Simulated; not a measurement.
# AgCl (Fm-3m): seeking the equilibrium cell

Where does the pressure of AgCl (Fm-3m) vanish?

The COD entry's cell or inner coordinates are ideal or old and differ from later refinements, so a difference from it is no clean test against experiment.

Program: an electronic-structure code. Level of theory: DFT PBE, scalar-relativistic, plane waves, PAW. These are calculated values, not measurements.

**Experimental background.**

A printed reference work, data compilation reports, for a bulk crystal of AgCl at 299.15 K: lattice constant a 5.5491 Å.

The results are compared with them further down.

### Step 1. The starting structure

It takes space group Fm-3m (No. 225, cubic). The conventional cell has a = 5.470 Å, b = 5.470 Å, c = 5.470 Å, α = 90.00°, β = 90.00°, γ = 90.00°. Ag (site symmetry m-3m) has 6 Cl at 2.73 Å as nearest neighbours. Cl (site symmetry m-3m) has 6 Ag at 2.73 Å as nearest neighbours.

Coordinates:

```
Ag Cl
1.0
     0.00000    2.73500    2.73500
     2.73500    0.00000    2.73500
     2.73500    2.73500    0.00000
Ag Cl
1 1
Cartesian
  0.0000 0.0000 0.0000
  2.7350 2.7350 2.7350
```

### Step 2. First run, at the start cell

Input file input.yaml:

```yaml
crystal:
  lattice:
    - [0.0, 2.735, 2.735]
    - [2.735, 0.0, 2.735]
    - [2.735, 2.735, 0.0]
  atoms:
    - { symbol: Ag, position: [0.0, 0.0, 0.0] }
    - { symbol: Cl, position: [0.5, 0.5, 0.5] }
basis:
  ecutwfc: 420
  ecutrho_ratio: 4
kpoints:
  mp_grid: { grid: [10, 10, 10] }
hamiltonian:
  xc: pbe
  pseudopotentials: { kind: paw, frozen_core: stored }
scf:
  occupations: { method: gaussian, width: 0.05 }
output:
  forces: true
  stress: true
  eigenvalues: true
```

Command:

```bash
dft run input.yaml --threads 1 --pin off --max-ram 2560MiB --backend cpu --events-out ev --progress --plain --runs-dir out
```

The log of the run, shortened:

```text
Warning: RAYON_NUM_THREADS=1 ignored (pool sized by the plan → 1); use --threads N
[...]
Pseudopotentials: kind: paw
Pseudopotential: Ag, paw, valence charge 19, recommended cutoff 420 eV (normal), Ag.paw
Pseudopotential: Cl, paw, valence charge 7, recommended cutoff 420 eV (normal), Cl.paw
Functional definition: PBE
[...]
Crystal: 2 atoms, lattice volume = 40.917 Å³
Basis set: ecut = 420 eV, 821 PW (Γ), exchange–correlation on 54×54×54 points (8 copies of the dense FFT grid, shifted against one another)
Bands: 17, of which v1, the nominal top of the filled ones, is band 13 counted from 1 (12 counted from 0)
Symmetry: 48 space group operations
Space group: Fm-3m (ITA 225), of the structure as read, at distance tolerance 3.4e-5 Å
k-points: 47 of 1000
[...]
SCF iter   1: F=—  HF=-8670.860956 eV  |F-HF|=—  |Δ(HF+E_count)|=         —  Δρ=7.44e-4  dr2=1.45e-4  ethr=1.77e-3  ⟨swp⟩=5.8  Hψ=3885  notcnv=0
[...]
SCF iter   6: F=-8670.861681 eV  HF=-8670.861681 eV  |F-HF|=1.52e-9  |Δ(HF+E_count)|=   7.40e-8  Δρ=5.09e-6  dr2=7.62e-9  ethr=1.23e-10  ⟨swp⟩=2.0  Hψ=2566  notcnv=0
[...]
SCF converged after 6 iterations
Free energy (F): -8670.861681 eV
[...]
E sigma→0 (E₀):  -8670.861681 eV
Fermi energy:    9.278999 eV
[...]
--- Forces (eV/Å), atoms counted from 1 ---
  atom   1  Ag    -0.00000000     0.00000000     0.00000000
  atom   2  Cl     0.00000000    -0.00000000    -0.00000000
[...]
--- Stress (GPa, compression-positive) ---
        3.929803       0.000000      -0.000000
        0.000000       3.929803       0.000000
        0.000000      -0.000000       3.929803
  P = ⅓ Tr σ = 3.9298 GPa (39.298 kbar)
--- Band table (eV; the first three rows and the last of 47) ---
  k-point 0: bands = ["-81.0119", "-44.5489", "-44.5489", "-44.5489", "-6.6095", "6.2065", "6.2065", "6.2065", "6.2495", "6.2495", "6.3308", "6.3308", "6.3308", "9.7287", "19.4912", "19.4912", "19.4912"]
[...]
```

Wall time 2 s (1 thread of Arm Neoverse V1, shared host); peak memory 0.3 GiB.

This gives: volume 20.458 Å³/atom, pressure 3.93 GPa, gap on the mesh 0.91 eV.

### Step 3. Volume adjusted, run 2

Changes to input.yaml since step 2:

```diff
@@ -2,5 +2,5 @@
   lattice:
-    - [0.0, 2.735, 2.735]
-    - [2.735, 0.0, 2.735]
-    - [2.735, 2.735, 0.0]
+    - [0.0, 2.758678874, 2.758678874]
+    - [2.758678874, 0.0, 2.758678874]
+    - [2.758678874, 2.758678874, 0.0]
   atoms:
```

Command:

```bash
dft run input.yaml --threads 1 --pin off --max-ram 2560MiB --backend cpu --events-out ev --progress --plain --runs-dir out
```

The log of the run, shortened:

```text
Warning: RAYON_NUM_THREADS=1 ignored (pool sized by the plan → 1); use --threads N
[...]
Pseudopotentials: kind: paw
Pseudopotential: Ag, paw, valence charge 19, recommended cutoff 420 eV (normal), Ag.paw
Pseudopotential: Cl, paw, valence charge 7, recommended cutoff 420 eV (normal), Cl.paw
Functional definition: PBE
[...]
Crystal: 2 atoms, lattice volume = 41.989 Å³
Basis set: ecut = 420 eV, 869 PW (Γ), exchange–correlation on 54×54×54 points (8 copies of the dense FFT grid, shifted against one another)
Bands: 17, of which v1, the nominal top of the filled ones, is band 13 counted from 1 (12 counted from 0)
Symmetry: 48 space group operations
Space group: Fm-3m (ITA 225), of the structure as read, at distance tolerance 3.5e-5 Å
k-points: 47 of 1000
[...]
SCF iter   1: F=—  HF=-8670.882167 eV  |F-HF|=—  |Δ(HF+E_count)|=         —  Δρ=6.40e-4  dr2=1.08e-4  ethr=1.77e-3  ⟨swp⟩=5.8  Hψ=3870  notcnv=0
[...]
SCF iter   6: F=-8670.882851 eV  HF=-8670.882851 eV  |F-HF|=1.27e-9  |Δ(HF+E_count)|=   7.95e-8  Δρ=6.01e-6  dr2=1.11e-8  ethr=1.00e-10  ⟨swp⟩=2.0  Hψ=2575  notcnv=0
[...]
SCF converged after 6 iterations
Free energy (F): -8670.882851 eV
[...]
E sigma→0 (E₀):  -8670.882851 eV
Fermi energy:    8.828355 eV
[...]
--- Forces (eV/Å), atoms counted from 1 ---
  atom   1  Ag    -0.00000000     0.00000000    -0.00000000
  atom   2  Cl     0.00000000    -0.00000000    -0.00000000
[...]
--- Stress (GPa, compression-positive) ---
        2.432276       0.000000       0.000000
       -0.000000       2.432276       0.000000
        0.000000       0.000000       2.432276
  P = ⅓ Tr σ = 2.4323 GPa (24.323 kbar)
--- Band table (eV; the first three rows and the last of 47) ---
  k-point 0: bands = ["-81.3775", "-44.9140", "-44.9140", "-44.9140", "-6.8814", "5.8655", "5.8655", "5.8655", "5.9070", "5.9070", "5.9880", "5.9880", "5.9880", "9.2796", "19.0576", "19.0576", "19.0576"]
[...]
```

Run time: 2.1 s. Hardware: 1 thread of Arm Neoverse V1, shared host; peak memory 0.3 GiB.

In short: volume 20.994 Å³/atom, pressure 2.43 GPa, gap on the mesh 0.91 eV.

### Step 4. A new volume, run 3

Changes to input.yaml since step 3:

```diff
@@ -2,5 +2,5 @@
   lattice:
-    - [0.0, 2.758678874, 2.758678874]
-    - [2.758678874, 0.0, 2.758678874]
-    - [2.758678874, 2.758678874, 0.0]
+    - [0.0, 2.8047747577, 2.8047747577]
+    - [2.8047747577, 0.0, 2.8047747577]
+    - [2.8047747577, 2.8047747577, 0.0]
   atoms:
```

Command:

```bash
dft run input.yaml --threads 1 --pin off --max-ram 2560MiB --backend cpu --events-out ev --progress --plain --runs-dir out
```

The log of the run, shortened:

```text
Warning: RAYON_NUM_THREADS=1 ignored (pool sized by the plan → 1); use --threads N
[...]
Pseudopotentials: kind: paw
Pseudopotential: Ag, paw, valence charge 19, recommended cutoff 420 eV (normal), Ag.paw
Pseudopotential: Cl, paw, valence charge 7, recommended cutoff 420 eV (normal), Cl.paw
Functional definition: PBE
[...]
Crystal: 2 atoms, lattice volume = 44.129 Å³
Basis set: ecut = 420 eV, 869 PW (Γ), exchange–correlation on 54×54×54 points (8 copies of the dense FFT grid, shifted against one another)
Bands: 17, of which v1, the nominal top of the filled ones, is band 13 counted from 1 (12 counted from 0)
Symmetry: 48 space group operations
Space group: Fm-3m (ITA 225), of the structure as read, at distance tolerance 3.5e-5 Å
k-points: 47 of 1000
[...]
SCF iter   1: F=—  HF=-8670.897817 eV  |F-HF|=—  |Δ(HF+E_count)|=         —  Δρ=4.22e-4  dr2=3.95e-5  ethr=1.77e-3  ⟨swp⟩=5.6  Hψ=3834  notcnv=0
[...]
SCF iter   6: F=-8670.898589 eV  HF=-8670.898589 eV  |F-HF|=6.69e-10  |Δ(HF+E_count)|=   5.88e-9  Δρ=2.12e-6  dr2=1.41e-9  ethr=1.64e-10  ⟨swp⟩=2.0  Hψ=2550  notcnv=0
[...]
SCF converged after 6 iterations
Free energy (F): -8670.898589 eV
[...]
E sigma→0 (E₀):  -8670.898589 eV
Fermi energy:    8.000634 eV
[...]
--- Forces (eV/Å), atoms counted from 1 ---
  atom   1  Ag    -0.00000000     0.00000000     0.00000000
  atom   2  Cl     0.00000000     0.00000000     0.00000000
[...]
--- Stress (GPa, compression-positive) ---
        0.044656       0.000000      -0.000000
       -0.000000       0.044656      -0.000000
       -0.000000      -0.000000       0.044656
  P = ⅓ Tr σ = 0.0447 GPa (0.447 kbar)
--- Band table (eV; the first three rows and the last of 47) ---
  k-point 0: bands = ["-82.0592", "-45.5953", "-45.5953", "-45.5953", "-7.3860", "5.2269", "5.2269", "5.2269", "5.2658", "5.2658", "5.3576", "5.3576", "5.3576", "8.4590", "18.2556", "18.2556", "18.2556"]
[...]
```

Wall time 2.1 s (1 thread of Arm Neoverse V1, shared host); peak memory 0.31 GiB.

This gives: volume 22.064 Å³/atom, pressure 0.04 GPa, gap on the mesh 0.92 eV.

### Step 5. The runs together

```csv
run,functional,volume (Å³/atom),pressure (GPa),energy from the first of its functional (meV/atom),k mesh
1,PBE,20.458,3.93,0.0,10×10×10
2,PBE,20.994,2.43,-10.6,10×10×10
3,PBE,22.064,0.04,-18.5,10×10×10
```

### Step 6. What came out

| quantity | value |
| --- | --- |
| volume | 22.064 Å³/atom |
| pressure | 0.04 GPa |
| conventional cell | a = 5.610 Å, b = 5.610 Å, c = 5.610 Å, α = 90.00°, β = 90.00°, γ = 90.00° |
| gap on the mesh | 0.92 eV |

The volume went from 20.46 to 22.06 Å³/atom (+7.9 %), where 0.04 GPa is left. Measured lattice constant a of AgCl: 5.5491 Å (299.15 K; a printed reference work, data compilation). This calculation gives 5.610 Å (+1.1 %). The calculation has no thermal expansion or zero-point motion.

The gaps are Kohn-Sham values of a semilocal functional, not quasiparticle or optical gaps. Such gaps usually fall short of the measured ones.
